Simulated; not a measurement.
**ZnSe: a jump of Zn**

How high is the barrier in ZnSe when Zn trades places with a neighbouring Zn vacancy? Supercell of 16 sites with charge -2; relaxed ends, then a climbing-image band.

Computed with an electronic-structure code (DFT PBE, scalar-relativistic, plane waves, PAW, unless a step's input says otherwise).

**What was measured.**

From a printed reference work, data compilation, for a bulk crystal of ZnSe at 300 K: lattice constant a 5.6685 ± 0.0004 Å.

The runs below are set against these values where they give the same quantity.

**1. Starting point**

It takes space group F-43m (No. 216, cubic). Conventional cell: a = 5.665 Å, b = 5.665 Å, c = 5.665 Å, α = 90.00°, β = 90.00°, γ = 90.00°. Zn (site symmetry -43m) is surrounded by 4 Se at 2.45 Å. Se (site symmetry -43m) has 4 Zn at 2.45 Å as nearest neighbours.

As a file:

```
CELL_PARAMETERS angstrom
0.00000 2.83244 2.83244
2.83244 0.00000 2.83244
2.83244 2.83244 0.00000
ATOMIC_POSITIONS crystal
Zn 0.00000 0.00000 0.00000
Se 0.25000 0.25000 0.25000
```

The structure comes from the Materials Project (structure only).

**2. Quick check of gap, pressure and forces**

File input.yaml:

```yaml
crystal:
  lattice:
    - [0.0, 2.83244254, 2.83244254]
    - [2.83244254, 0.0, 2.83244254]
    - [2.83244254, 2.83244254, 0.0]
  atoms:
    - { symbol: Zn, position: [0.0, 0.0, 0.0] }
    - { symbol: Se, position: [0.25, 0.25, 0.25] }
basis:
  ecutwfc: 420
kpoints:
  mp_grid: { grid: [6, 6, 6] }
hamiltonian:
  xc: pbe
scf:
  occupations: { method: gaussian, width: 0.1 }
output:
  forces: true
  stress: true
  eigenvalues: true
```

The run is started by

```sh
$ dft run input.yaml --threads 8 --pin off --max-ram 20480MiB --backend cpu --events-out ev --progress --plain --runs-dir out
```

Log, cut to the lines that bear on the results:

```text
[...]
SCF converged after 6 iterations
Free energy (F): -8789.520188 eV
[...]
E sigma→0 (E₀):  -8789.520188 eV
Fermi energy:    7.452005 eV
[...]
--- Forces (eV/Å), atoms counted from 1 ---
  atom   1  Zn     0.00000000    -0.00000000     0.00000000
  atom   2  Se    -0.00000000     0.00000000     0.00000000
[...]
--- Stress (GPa, compression-positive) ---
        2.221881       0.000000      -0.000000
       -0.000000       2.221881       0.000000
       -0.000000       0.000000       2.221881
  P = ⅓ Tr σ = 2.2219 GPa (22.219 kbar)
--- Band table (eV; the first three rows and the last of 16) ---
  k-point 0: bands = ["-40.0477", "-40.0477", "-40.0477", "-40.0432", "-40.0432", "-6.4695", "0.2545", "0.2545", "0.2545", "0.6268", "0.6268", "6.8016", "6.8016", "6.8016", "8.0940", "12.6094", "12.6094", "12.6094"]
[...]
```

Run time: 0.79 s. Hardware: 8 threads of Arm Neoverse V2, shared host; peak memory 0.35 GiB.

Read-out: pressure 2.2 GPa, largest force 0.00 eV/Å, gap on this mesh 1.29 eV. The gap decides the next run's mesh: 8×8×8 points and a smearing of 0.02 eV.

**3. Full relaxation**

Edit input.yaml of step 2 so:

```diff
@@ -11,3 +11,3 @@
 kpoints:
-  mp_grid: { grid: [6, 6, 6] }
+  mp_grid: { grid: [8, 8, 8] }
 hamiltonian:
@@ -15,3 +15,3 @@
 scf:
-  occupations: { method: gaussian, width: 0.1 }
+  occupations: { method: gaussian, width: 0.02 }
 output:
@@ -20 +20,10 @@
   eigenvalues: true
+  write_density: true
+  write_potential: true
+  elf: true
+  volumetric_format: npy
+relax:
+  adjacent_minimum: "off"
+  f_tol: 0.005
+  max_steps: 80
+  cell: { stress_tol: 0.05 }
```

The run is started by

```sh
$ dft run input.yaml --threads 8 --pin off --max-ram 20480MiB --backend cpu --events-out ev --progress --plain --runs-dir out
```

Log:

```text
Warning: RAYON_NUM_THREADS=8 ignored (pool sized by the plan → 8); use --threads N
Engine: dft, aarch64-unknown-linux-gnu
Pseudopotentials: kind: paw
Pseudopotential: Zn, paw, valence charge 12, recommended cutoff 420 eV (normal), Zn.paw
Pseudopotential: Se, paw, valence charge 16, recommended cutoff 420 eV (normal), Se.paw
Functional definition: PBE
  parameter kappa = 0.804
  parameter beta = 0.06672455060314922
  exchange = pbe_x(kappa = kappa, mu = beta*pi^2/3)
  correlation = pbe_c(beta = beta)
Crystal: 2 atoms, lattice volume = 45.448 Å³
Basis set: ecut = 420 eV, 893 PW (Γ), exchange–correlation on 54×54×54 points (8 copies of the dense FFT grid, shifted against one another)
Bands: 18, of which v1, the nominal top of the filled ones, is band 14 counted from 1 (13 counted from 0)
Symmetry: 24 space group operations
Space group: F-43m (ITA 216), of the structure as read, at distance tolerance 3.6e-5 Å
k-points: 29 of 512 (time reversal used)
Non-local potential: Zn, projectors of the file, l = 0: 2, l = 1: 2, l = 2: 3, l = 3: 1
Non-local potential: Se, projectors of the file, l = 0: 2, l = 1: 2, l = 2: 3, l = 3: 1
PAW form: soft (Blöchl's): semilocal exchange-correlation on the pseudo side does not see the compensation charge
PAW one-centre angular grid: Zn, 590 points (default); XC on 64 Gauss nodes
PAW one-centre angular grid: Se, 590 points (default); XC on 64 Gauss nodes
Initial density: superposition of atomic densities (neutral atoms: chi_scale 0, normalization atom), corrected by the library's trained network
Initial wavefunctions: pseudopotential atomic-orbital guess
Functional: x = pbe(κ = 0.804, μ = 0.2195149727645171), c = pbe(β = 0.06672455060314922)
SCF iter   1: F=—  HF=-8789.525558 eV  |F-HF|=—  |Δ(HF+E_count)|=         —  Δρ=7.88e-4  dr2=4.18e-4  ethr=1.77e-3  ⟨swp⟩=5.9  Hψ=2672  notcnv=0
preconditioner: auto → none  [insulator: Δε(μ)=1.286 eV  Ē_g=11.926 eV  σ=0.020 eV  W_gap=1.00  n_scr=14 (ndim 8)  ℏωp=23.4 eV  f_vac=0.121  D(μ)=0.00/eV (n_scr^D=0)  ε∞_Penn≈4.8]
SCF iter   2: F=—  HF=-8789.525354 eV  |F-HF|=—  |Δ(HF+E_count)|=   2.04e-4  Δρ=3.94e-4  dr2=3.71e-5  ethr=1.49e-6  ⟨swp⟩=2.1  Hψ=1255  notcnv=0
SCF iter   3: F=—  HF=-8789.525370 eV  |F-HF|=—  |Δ(HF+E_count)|=   1.61e-5  Δρ=1.69e-4  dr2=7.11e-6  ethr=1.32e-7  ⟨swp⟩=2.0  Hψ=825  notcnv=0
SCF iter   4: F=—  HF=-8789.525371 eV  |F-HF|=—  |Δ(HF+E_count)|=   1.45e-6  Δρ=7.65e-5  dr2=9.92e-7  ethr=2.54e-8  ⟨swp⟩=2.0  Hψ=754  notcnv=0
SCF iter   5: F=—  HF=-8789.525375 eV  |F-HF|=—  |Δ(HF+E_count)|=   3.56e-6  Δρ=1.68e-5  dr2=1.99e-7  ethr=3.54e-9  ⟨swp⟩=2.0  Hψ=928  notcnv=0
SCF iter   6: F=-8789.525375 eV  HF=-8789.525375 eV  |F-HF|=6.38e-9  |Δ(HF+E_count)|=   1.70e-8  Δρ=3.95e-6  dr2=6.04e-9  ethr=3.57e-10  ⟨swp⟩=9.0  Hψ=4100  notcnv=0
SCF 1 converged in 6 iterations: F = -8789.525375 eV  dr2 = 6.04e-9
  Residual-converged pass: ⟨swp⟩=1.0  Hψ=638  notcnv=0  max |occ|·‖R‖ = 6.9e-9 eV (tolerance 1.0e-8 eV)  dr2=6.04e-9  dr2_onsite=7.54e-9  max |Δocc| = 0.0e0
relax step   1: F+E_penalty+E_count = -8789.52537487 eV  Δ(F+E_penalty+E_count) = +0.000e0 eV  max|allowed force component| = 1.295e-16 eV/Å  Δτ_max = 0.0000 Å  P = +2.199 GPa  Ω = 45.448 Å³  (6 SCF iters, dr2 threshold 1.00e-7 eV, accepted)
Crystal: 2 atoms, lattice volume = 46.654 Å³
Basis set: ecut = 420 eV, 941 PW (Γ), exchange–correlation on 54×54×54 points (8 copies of the dense FFT grid, shifted against one another)
Initial density: handed on by an earlier stage of this run
Initial wavefunctions: those handed on with the density
iter 1 solved again at ethr=1.36e-6 eV; its pass at ethr=3.10e-3 eV (dr2=3.80e-4 eV) is discarded
SCF iter   1: F=—  HF=-8789.535246 eV  |F-HF|=—  |Δ(HF+E_count)|=         —  Δρ=8.24e-4  dr2=3.95e-4  ethr=1.36e-6  ⟨swp⟩=2.1  Hψ=3271  notcnv=0
preconditioner: auto → none  [insulator: Δε(μ)=1.196 eV  Ē_g=11.782 eV  σ=0.020 eV  W_gap=1.00  n_scr=14 (ndim 8)  ℏωp=23.1 eV  f_vac=0.127  D(μ)=0.00/eV (n_scr^D=0)  ε∞_Penn≈4.8]
SCF iter   2: F=—  HF=-8789.535199 eV  |F-HF|=—  |Δ(HF+E_count)|=   4.62e-5  Δρ=5.58e-4  dr2=8.61e-5  ethr=1.36e-6  ⟨swp⟩=2.0  Hψ=799  notcnv=0
SCF iter   3: F=—  HF=-8789.535203 eV  |F-HF|=—  |Δ(HF+E_count)|=   3.82e-6  Δρ=1.97e-4  dr2=2.01e-5  ethr=3.08e-7  ⟨swp⟩=2.0  Hψ=754  notcnv=0
SCF iter   4: F=—  HF=-8789.535198 eV  |F-HF|=—  |Δ(HF+E_count)|=   5.45e-6  Δρ=7.38e-5  dr2=1.32e-6  ethr=7.17e-8  ⟨swp⟩=2.0  Hψ=759  notcnv=0
SCF iter   5: F=-8789.535198 eV  HF=-8789.535198 eV  |F-HF|=1.60e-8  |Δ(HF+E_count)|=   2.18e-7  Δρ=1.07e-5  dr2=6.35e-8  ethr=7.14e-10  ⟨swp⟩=10.0  Hψ=4463  notcnv=0
SCF 2 converged in 5 iterations: F = -8789.535198 eV  dr2 = 6.35e-8
relax step   2: F+E_penalty+E_count = -8789.53519794 eV  Δ(F+E_penalty+E_count) = -9.823e-3 eV  max|allowed force component| = 3.180e-17 eV/Å  Δτ_max = 0.0000 Å  P = +0.555 GPa  Ω = 46.654 Å³  energy of the carried Pulay correction = -4.026e-4 eV  (5 SCF iters, dr2 threshold 2.00e-7 eV, accepted)
Crystal: 2 atoms, lattice volume = 47.077 Å³
iter 1 solved again at ethr=2.00e-7 eV; its pass at ethr=3.10e-3 eV (dr2=5.60e-5 eV) is discarded
SCF iter   1: F=—  HF=-8789.535840 eV  |F-HF|=—  |Δ(HF+E_count)|=         —  Δρ=2.76e-4  dr2=4.63e-5  ethr=2.00e-7  ⟨swp⟩=2.3  Hψ=3166  notcnv=0
preconditioner: auto → none  [insulator: Δε(μ)=1.157 eV  Ē_g=11.746 eV  σ=0.020 eV  W_gap=1.00  n_scr=14 (ndim 8)  ℏωp=23.0 eV  f_vac=0.127  D(μ)=0.00/eV (n_scr^D=0)  ε∞_Penn≈4.8]
SCF iter   2: F=—  HF=-8789.535829 eV  |F-HF|=—  |Δ(HF+E_count)|=   1.10e-5  Δρ=1.96e-4  dr2=1.05e-5  ethr=1.65e-7  ⟨swp⟩=2.0  Hψ=745  notcnv=0
SCF iter   3: F=—  HF=-8789.535830 eV  |F-HF|=—  |Δ(HF+E_count)|=   9.54e-7  Δρ=6.47e-5  dr2=2.28e-6  ethr=3.73e-8  ⟨swp⟩=2.0  Hψ=754  notcnv=0
SCF iter   4: F=-8789.535830 eV  HF=-8789.535830 eV  |F-HF|=3.59e-8  |Δ(HF+E_count)|=   3.64e-7  Δρ=2.46e-5  dr2=1.47e-7  ethr=7.14e-10  ⟨swp⟩=6.6  Hψ=3529  notcnv=0
SCF 3 converged in 4 iterations: F = -8789.535830 eV  dr2 = 1.47e-7
relax step   3: F+E_penalty+E_count = -8789.53582994 eV  Δ(F+E_penalty+E_count) = -6.320e-4 eV  max|allowed force component| = 1.966e-17 eV/Å  Δτ_max = 0.0000 Å  P = +0.034 GPa  Ω = 47.077 Å³  energy of the carried Pulay correction = -5.410e-4 eV  (4 SCF iters, dr2 threshold 2.00e-7 eV, accepted)
Basis set: ecut = 420 eV, 941 PW (Γ), exchange–correlation on 60×60×60 points (8 copies of the dense FFT grid, shifted against one another)
Initial wavefunctions: pseudopotential atomic-orbital guess (no wavefunctions were taken with the density)
iter 1 solved again at ethr=1.16e-7 eV; its pass at ethr=3.10e-3 eV (dr2=3.25e-5 eV) is discarded
SCF iter   1: F=—  HF=-8789.528137 eV  |F-HF|=—  |Δ(HF+E_count)|=         —  Δρ=7.56e-4  dr2=1.11e-5  ethr=1.16e-7  ⟨swp⟩=2.8  Hψ=3822  notcnv=0
preconditioner: auto → none  [insulator: Δε(μ)=1.160 eV  Ē_g=11.755 eV  σ=0.020 eV  W_gap=1.00  n_scr=14 (ndim 8)  ℏωp=23.0 eV  f_vac=0.127  D(μ)=0.00/eV (n_scr^D=0)  ε∞_Penn≈4.8]
SCF iter   2: F=—  HF=-8789.534253 eV  |F-HF|=—  |Δ(HF+E_count)|=   6.12e-3  Δρ=3.77e-4  dr2=2.48e-6  ethr=3.95e-8  ⟨swp⟩=2.0  Hψ=877  notcnv=0
SCF iter   3: F=—  HF=-8789.535967 eV  |F-HF|=—  |Δ(HF+E_count)|=   1.71e-3  Δρ=1.65e-4  dr2=5.70e-7  ethr=8.87e-9  ⟨swp⟩=2.0  Hψ=807  notcnv=0
SCF iter   4: F=—  HF=-8789.536354 eV  |F-HF|=—  |Δ(HF+E_count)|=   3.87e-4  Δρ=2.27e-5  dr2=4.94e-8  ethr=2.03e-9  ⟨swp⟩=2.0  Hψ=781  notcnv=0
SCF iter   5: F=—  HF=-8789.536360 eV  |F-HF|=—  |Δ(HF+E_count)|=   6.40e-6  Δρ=7.16e-6  dr2=1.55e-8  ethr=1.76e-10  ⟨swp⟩=2.2  Hψ=890  notcnv=0
SCF iter   6: F=—  HF=-8789.536360 eV  |F-HF|=—  |Δ(HF+E_count)|=   2.37e-8  Δρ=2.02e-6  dr2=7.82e-10  ethr=5.52e-11  ⟨swp⟩=2.0  Hψ=754  notcnv=0
SCF iter   7: F=—  HF=-8789.536360 eV  |F-HF|=—  |Δ(HF+E_count)|=   2.93e-8  Δρ=3.35e-7  dr2=3.32e-11  ethr=2.79e-12  ⟨swp⟩=2.0  Hψ=778  notcnv=0
SCF iter   8: F=-8789.536360 eV  HF=-8789.536360 eV  |F-HF|=7.28e-12  |Δ(HF+E_count)|=   1.03e-9  Δρ=9.39e-8  dr2=8.13e-12  ethr=1.00e-12  ⟨swp⟩=5.2  Hψ=2211  notcnv=0
SCF 4 converged in 8 iterations: F = -8789.536360 eV  dr2 = 8.13e-12
relax step   4: F+E_penalty+E_count = -8789.53636023 eV  Δ(F+E_penalty+E_count) = -5.303e-4 eV  max|allowed force component| = 2.486e-17 eV/Å  Δτ_max = 0.0000 Å  P = +0.032 GPa  Ω = 47.077 Å³  stress off target by 3.23e-2 GPa  SCF on the basis re-selected at this cell (its energy is not comparable with the rows above)  (8 SCF iters)
basis re-selected at this cell: Δ(F+E_penalty+E_count) = -5.303e-4 eV, ΔP = -0.001 GPa vs the last step (what re-selecting the basis moved, of the pressure what is left beyond the Pulay correction that the steps carried, after the strain that the cell walked since its last selection, with what the two solves' SCF thresholds leave and, on support functions, any second-order correction that the steps lacked; it is no measure of the basis error at this ecutwfc). The dense FFT grid was sized anew with the basis: this SCF ran on 30×30×30 points, the steps before it on 27×27×27, so part of this shift can come from that change (see relax.cell in the input reference). This SCF's stress stands 3.23e-2 GPa from its target on what of the cell is left free (relax.cell.stress_tol is 5.00e-2 GPa) and its largest allowed force component is 2.49e-17 eV/Å (relax.f_tol is 5.00e-3 eV/Å): within both
SCF converged after 8 iterations
Free energy (F): -8789.536360 eV
Harris-Foulkes:  -8789.536360 eV  (|F-HF|=7.28e-12)
Internal energy: -8789.536360 eV  (E = F + TS)
E sigma→0 (E₀):  -8789.536360 eV
Fermi energy:    6.901388 eV
--- Per-component energies (eV) ---
  E_band       = -391.591471
  E_kinetic    = 249.347898
  E_local      = -4441.493327  (includes V_loc(G=0)·N_el)
  E_nonlocal   = 18.688271
  E_hartree    = 2055.207314
  E_xc         = -241.035452
  E_vxc        = -149.663509  (∫ρ·V_xc dr)
  E_paw        = -3739.765444  (= ΣΔE_a)
  E_vpaw       = -178.884663  (= ΣTr[D̂ρ^β])
  E_aug_tail   = -0.000935  (compensation charges beyond the density's cutoff)
  E_ewald      = -2690.484686
  E_smearing   = -0.000000  (= −TS)
  E_closure    = -0.000000  (closes the sum)
  Σ components = -8789.536360   (vs F -8789.536360, Δ=0.00e0)
--- Forces (eV/Å), atoms counted from 1 ---
  atom   1  Zn     0.00000000    -0.00000000    -0.00000000
  atom   2  Se    -0.00000000     0.00000000     0.00000000
  max |Σ_I F_I| component: 2.54e-17 eV/Å
--- Stress (GPa, compression-positive) ---
        0.032324      -0.000000      -0.000000
       -0.000000       0.032324       0.000000
       -0.000000       0.000000       0.032324
  P = ⅓ Tr σ = 0.0323 GPa (0.323 kbar)
--- Band table (eV; the first three rows and the last of 29) ---
  k-point 0: bands = ["-40.4589", "-40.4589", "-40.4589", "-40.4550", "-40.4550", "-6.7271", "-0.0995", "-0.0995", "-0.0995", "0.2415", "0.2415", "6.3239", "6.3239", "6.3239", "7.4785", "12.1430", "12.1430", "12.1430"]
  k-point 1: bands = ["-40.4589", "-40.4588", "-40.4588", "-40.4550", "-40.4550", "-6.6329", "-0.0907", "-0.0848", "-0.0848", "0.2403", "0.2403", "5.0283", "6.1814", "6.1814", "8.4732", "12.0592", "12.3854", "12.3854"]
  k-point 2: bands = ["-40.4588", "-40.4588", "-40.4588", "-40.4550", "-40.4550", "-6.3893", "-0.0526", "-0.0526", "-0.0324", "0.2417", "0.2417", "3.3646", "5.8752", "5.8752", "8.9829", "12.7531", "12.7531", "12.7942"]
  k-point 28: bands = ["-40.4588", "-40.4588", "-40.4586", "-40.4550", "-40.4549", "-5.7421", "0.0155", "0.0905", "0.2138", "0.2155", "0.5153", "1.8032", "3.6996", "3.8172", "11.7196", "11.8073", "13.2178", "14.0402"]
--- Relaxed structure (3 steps of the walk, 3 accepted, 1 SCFs on fresh bases) ---
  F+E_penalty+E_count = -8789.53636023 eV   max|allowed force component| = 2.486e-17 eV/Å   (the final SCF, on the basis selected at the relaxed cell)
  cell:  # Å, volume = 47.0765 Å³
    - [-1.6559959106910668e-34, 2.865880588127513, 2.865880588127513]
    - [2.865880588127513, 2.0381488131582357e-33, 2.865880588127513]
    - [2.865880588127513, 2.865880588127513, 3.4903298425334796e-33]
  atoms:
    - { symbol: Zn, position: [-5.8929325540196274e-34, 4.41969941551472e-34, 6.686211936291501e-34] }
    - { symbol: Se, position: [0.25, 0.25, 0.25] }
```

It took 1.8 s on 8 threads of Arm Neoverse V2, shared host; peak memory 0.42 GiB.

The steps of the relaxation:

| step | E - E(step 1) (eV/cell) | largest force component (eV/Å) | pressure (GPa) | volume (Å³) |
| --- | --- | --- | --- | --- |
| 1 | 0.0000 | 0.0000 | 2.20 | 45.45 |
| 2 | -0.0098 | 0.0000 | 0.56 | 46.65 |
| 3 | -0.0105 | 0.0000 | 0.03 | 47.08 |
| 4 | -0.0110 | 0.0000 | 0.03 | 47.08 |

Step 1 is the start. Step 4 repeats the geometry before it on a plane-wave basis chosen anew for that cell, so its energy need not be comparable with the rows above.

Lengths and angles in the start's conventional setting:

|  | before | after | change |
| --- | --- | --- | --- |
| a (Å) | 5.665 | 5.732 | +1.2 % |
| b (Å) | 5.665 | 5.732 | +1.2 % |
| c (Å) | 5.665 | 5.732 | +1.2 % |
| volume (Å³/atom) | 22.72 | 23.54 | +3.6 % |
| shortest distance (Å) | 2.453 | 2.482 | +1.2 % |
| space group (0.01 Å) | F-43m | F-43m | same |

The run keeps the 24 symmetry operations of the start, so it could not have lowered the symmetry.

The maps below are laid out on this run's own conventional cell (a, b, c = 5.732, 5.732, 5.732 Å).

Density in a lattice plane of the grid's cell (edges 5.73 and 5.73 Å, at 0.000 of the third edge), which holds Zn.

Ten even steps from '0' (0.01 e/Å³) to '9' (46.00 e/Å³):
```
420000000000000000000002
000000000000000000000000
000000000000000000000000
000000000000000000000000
000000000000000000000000
000000000000000000000000
000000000000000000000000
000000000000000000000000
000000000002420000000000
000000000015951000000000
000000000002420000000000
000000000000000000000000
000000000000000000000000
000000000000000000000000
000000000000000000000000
000000000000000000000000
000000000000000000000000
000000000000000000000000
420000000000000000000002
951000000000000000000015
```
Columns run along the first of these edges and rows up along the second, over one cell in 24 and 20 even steps from the bottom left corner. Atoms in the plane (fractional): Zn at (0.00, 0.00), Zn at (0.50, 0.50).

ELF in the same plane.

Ten even steps from ' ' (0.00) to '@' (0.54):
```
    ..::------::..              ..::------::..  
....::----======--..          ..--======----::..
--------++**##**++--....  ....--++**##**++------
::----++##%%@@%%##++--......--++##%%@@%%##++----
::--==**%%@@@@@@%%**==--::--==**%%@@@@@@%%**==--
....--++##%%@@%%##++----::----++##%%@@%%##++--..
  ....--++**##**++--------------++**##**++--....
      ..--======----::......::----======--..    
        ..::------::..      ..::------::..      
          ..::::--::          ::--::::..        
        ..::------::..      ..::------::..      
      ..--======----::......::----======--..    
  ....--++**##**++--------------++**##**++--....
....--++##%%@@%%##++----::----++##%%@@%%##++--..
::--==**%%@@@@@@%%**==--::--==**%%@@@@@@%%**==--
::----++##%%@@%%##++--......--++##%%@@%%##++----
--------++**##**++--....  ....--++**##**++------
....::----======--..          ..--======----::..
    ..::------::..              ..::------::..  
      ::--::::..                  ..::::--::    
```
Columns run along the first of these edges and rows up along the second, over one cell in 24 and 20 even steps from the bottom left corner. Atoms in the plane (fractional): Zn at (0.00, 0.00), Zn at (0.50, 0.50).

Both are smooth fields of the valence electrons: close to the nuclei they are not physical.

Maxima of ELF outside the ion cores: 0.83 in the shell around Se, 0.8 Å from Se.

(Part 1 of 3 ends here.)
